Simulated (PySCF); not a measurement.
# CH6Si: electronic structure in real space

For CH6Si, the scripts below analyse its density (charges, bond critical points, surface potential), see where an electron leaves and enters and measure its response to a uniform field.

Computed with PySCF 2.14.0. Level: levels as typed in each script, gas phase, geometry from GFN2-xTB.

## (1) Where the work starts

SMILES `C[SiH3]`, 8 atoms, charge 0, spin multiplicity 1.

Bond lengths: C1–Si2 1.895 Å, C1–H3 1.087 Å, C1–H4 1.087 Å, C1–H5 1.087 Å, Si2–H6 1.465 Å, Si2–H7 1.465 Å, Si2–H8 1.465 Å. Angles: Si2–C1–H3 111.3°, Si2–C1–H4 111.3°, Si2–C1–H5 111.3°, H3–C1–H4 107.6°, H3–C1–H5 107.6°, H4–C1–H5 107.6°, C1–Si2–H6 109.5°, C1–Si2–H7 109.5°, C1–Si2–H8 109.5°, H6–Si2–H7 109.4°, H6–Si2–H8 109.4°, H7–Si2–H8 109.4°.

Coordinates:

```csv
atom,x (Å),y (Å),z (Å)
C1,-1.2503,-0.0001,0.0000
Si2,0.6452,0.0000,0.0000
H3,-1.6452,-0.1097,1.0064
H4,-1.6452,0.9265,-0.4081
H5,-1.6453,-0.8166,-0.5983
H6,1.1352,0.1536,-1.3718
H7,1.1352,1.1112,0.8189
H8,1.1351,-1.2648,0.5529
```

## (2) Density, bond paths and surface potential (PBE0/def2-tzvp)

File input.py:

```python
import numpy as np
from pyscf import gto, scf, dft
from pyscf.scf import atom_ks, atom_hf
from scipy.linalg import block_diag

def solve(mol, dm0=None, hcore=None):
    mf = (dft.UKS if mol.spin else dft.RKS)(mol, xc='pbe0')
    mf.grids.level = 3
    mf = mf.density_fit(auxbasis='def2-universal-jkfit')
    mf.conv_tol, mf.max_cycle = 1e-8, 80
    if hcore is not None:
        mf.get_hcore = lambda *args: hcore
    mf.kernel(dm0)
    if not mf.converged:
        mf = mf.newton().run(mf.mo_coeff, mf.mo_occ, max_cycle=30)
    assert mf.converged, 'SCF not converged'
    return mf

mol = gto.M(atom='''
C     -1.25032    -0.00005     0.00000
Si     0.64515     0.00000     0.00000
H     -1.64523    -0.10967     1.00638
H     -1.64518     0.92654    -0.40813
H     -1.64525    -0.81657    -0.59826
H      1.13516     0.15357    -1.37176
H      1.13519     1.11118     0.81890
H      1.13510    -1.26479     0.55288
''', basis='def2-tzvp', charge=0, spin=0, verbose=4)
mf = solve(mol)
mf.analyze()
# spherically averaged free atoms, for the promolecule
atm = atom_ks.get_atm_nrks(mol, xc='pbe0')
pro = block_diag(*[(atm[a[0]][2] * atm[a[0]][3]) @ atm[a[0]][2].T for a in mol._atom])
np.savez('result.npz', e=mf.e_tot, c=mf.mo_coeff, occ=mf.mo_occ, eps=mf.mo_energy, pro=pro, dip=mf.dip_moment(verbose=0), s2=mf.spin_square()[0])
```

Started as:

```sh
$ OMP_NUM_THREADS=1 python input.py
```

## (4) Removing and adding an electron (PBE0/def2-tzvp)

input.py: that of step 2 with these lines changed.

```diff
@@ -29,3 +29,12 @@
 mf = solve(mol)
-mf.analyze()
+out = dict(e0=mf.e_tot, dm0=mf.make_rdm1(), c=mf.mo_coeff, occ=mf.mo_occ, eps=mf.mo_energy)
+for name, dq, spin in [('cation', 1, 1)]:
+    ion = mol.copy().set(charge=mol.charge + dq, spin=spin).build()
+    mi = solve(ion)
+    if spin and dq > 0 and mol.nao < 130:
+        c, _, stable, _ = mi.stability(return_status=True)
+        if not stable:
+            mi = solve(ion, mi.make_rdm1(c, mi.mo_occ))
+    print(name, 'vertical energy change / eV', (mi.e_tot - mf.e_tot) * 27.211386)
+    out.update({'e_' + name: mi.e_tot, 'dm_' + name: mi.make_rdm1(), 's2_' + name: mi.spin_square()[0], 'eps_' + name: mi.mo_energy, 'occ_' + name: mi.mo_occ})
 # spherically averaged free atoms, for the promolecule
@@ -33,2 +42,2 @@
 pro = block_diag(*[(atm[a[0]][2] * atm[a[0]][3]) @ atm[a[0]][2].T for a in mol._atom])
-np.savez('result.npz', e=mf.e_tot, c=mf.mo_coeff, occ=mf.mo_occ, eps=mf.mo_energy, pro=pro, dip=mf.dip_moment(verbose=0), s2=mf.spin_square()[0])
+np.savez('result.npz', pro=pro, **out)
```

## (6) Response to an electric field (PBE0/def2-tzvp)

input.py: that of step 4 with these lines changed.

```diff
@@ -28,13 +28,10 @@
 ''', basis='def2-tzvp', charge=0, spin=0, verbose=4)
+field = np.array([0.004, 0.0, 0.0])  # atomic units
+mol.set_common_orig(mol.atom_charges() @ mol.atom_coords() / mol.atom_charges().sum())
 mf = solve(mol)
-out = dict(e0=mf.e_tot, dm0=mf.make_rdm1(), c=mf.mo_coeff, occ=mf.mo_occ, eps=mf.mo_energy)
-for name, dq, spin in [('cation', 1, 1)]:
-    ion = mol.copy().set(charge=mol.charge + dq, spin=spin).build()
-    mi = solve(ion)
-    if spin and dq > 0 and mol.nao < 130:
-        c, _, stable, _ = mi.stability(return_status=True)
-        if not stable:
-            mi = solve(ion, mi.make_rdm1(c, mi.mo_occ))
-    print(name, 'vertical energy change / eV', (mi.e_tot - mf.e_tot) * 27.211386)
-    out.update({'e_' + name: mi.e_tot, 'dm_' + name: mi.make_rdm1(), 's2_' + name: mi.spin_square()[0], 'eps_' + name: mi.mo_energy, 'occ_' + name: mi.mo_occ})
+out = dict(dm0=mf.make_rdm1(), d0=mf.dip_moment(unit='AU'), e0=mf.e_tot)
+for name, sign in (('p', 1), ('m', -1)):
+    h = mf.get_hcore() + sign * np.einsum('x,xij->ij', field, mol.intor('int1e_r'))
+    mi = solve(mol, mf.make_rdm1(), h)
+    out.update({'dm' + name: mi.make_rdm1(), 'd' + name: mi.dip_moment(unit='AU'), 'e' + name: mi.e_tot})
 # spherically averaged free atoms, for the promolecule
```

(Steps that only read results are left out.)

**Question.** What will these runs give? Wanted: dipole moment; HOMO, LUMO; vertical ionisation energy; polarisability along the field.

**Answer**, as computed:

| quantity | value |
| --- | --- |
| dipole moment (PBE0/def2-tzvp) | 0.64 D |
| HOMO, LUMO (PBE0/def2-tzvp) | -9.12, 0.68 eV |
| vertical ionisation energy (PBE0/def2-tzvp) | 11.46 eV |
| polarisability along the field (PBE0/def2-tzvp) | 44.8 bohr³ |

What this shows: At PBE0/def2-tzvp: The highest Hirshfeld charge is on Si2 (+0.31 e), the lowest on C1 (−0.21 e). Measured dipole moment of CH6Si: 0.735 D (NIST CCCBDB Release 22 (SRD 101), experimental dipoles). This calculation gives 0.64 D (-0.09 D). The geometry is from GFN2-xTB, and vibration is left out. The ionisation energy from two SCF runs, 11.46 eV, lies 2.3 eV above −ε(HOMO) = 9.12 eV of the same level, PBE0/def2-tzvp, since self-interaction lifts this functional's HOMO. All values hold at the given geometry, in the gas phase.

**Sources of the measured values.**

Methylsilane is a symmetric rotor whose threefold axis runs along the C–Si bond. A compilation of rotational spectroscopy gives the rotational constant B, perpendicular to that axis, as 10968.96 MHz [5]. The compiled C–Si bond length is 1.867 Å [4], and the compiled electric dipole moment of the gas-phase molecule is 0.735 D [1].

The gas-phase heat of formation from the elements is listed as −8.0 kcal/mol, a compiled experimental value [3]. For breaking one Si–H bond to give CH₃SiH₂ and H, a reference work lists an enthalpy of 374.9 kJ/mol at 298 K [6]; this is an older value, and later work puts it higher. Zero-point energy, only partly offset by thermal terms, places this enthalpy roughly 20 kJ/mol below the static bond energy.

Fragmentation on ionization was studied in the gas phase by electron impact with the retarding potential difference method. The compiled appearance energies are 11.45 ± 0.05 eV for CH₄Si⁺, formed with loss of H₂, 11.80 ± 0.05 eV for CH₅Si⁺, formed with loss of H, and 14.05 ± 0.05 eV for CH₃Si⁺, formed with loss of H₂ and H [2]. Among these three channels, loss of H₂ thus opens first, 0.35 eV below loss of a hydrogen atom. These energies are onsets of ion formation, not adiabatic reaction energies.

Sources

[1] a printed reference work, on gas-phase electric dipole moments of small molecules
[2] a printed reference work, on ionization and appearance potentials of silicon compounds
[3] a printed reference work, on calculated and experimental heats of formation of molecules
[4] a printed reference work, on pi bonding and geometry of small molecules
[5] a printed reference work, on rotational energy levels of symmetric rotor molecules
[6] a printed reference work, on bond dissociation energies of polyatomic molecules

NIST CCCBDB Release 22 (SRD 101), experimental dipoles reports, for the gas of CH6Si: dipole moment 0.735 D.

Run times: 3 timed runs behind this (inputs of 8 atoms) took 7.9 to 79 s of wall time each, on one thread of Intel Xeon Platinum 8259CL (Skylake/Cascade Lake). The hosts were shared with other jobs.
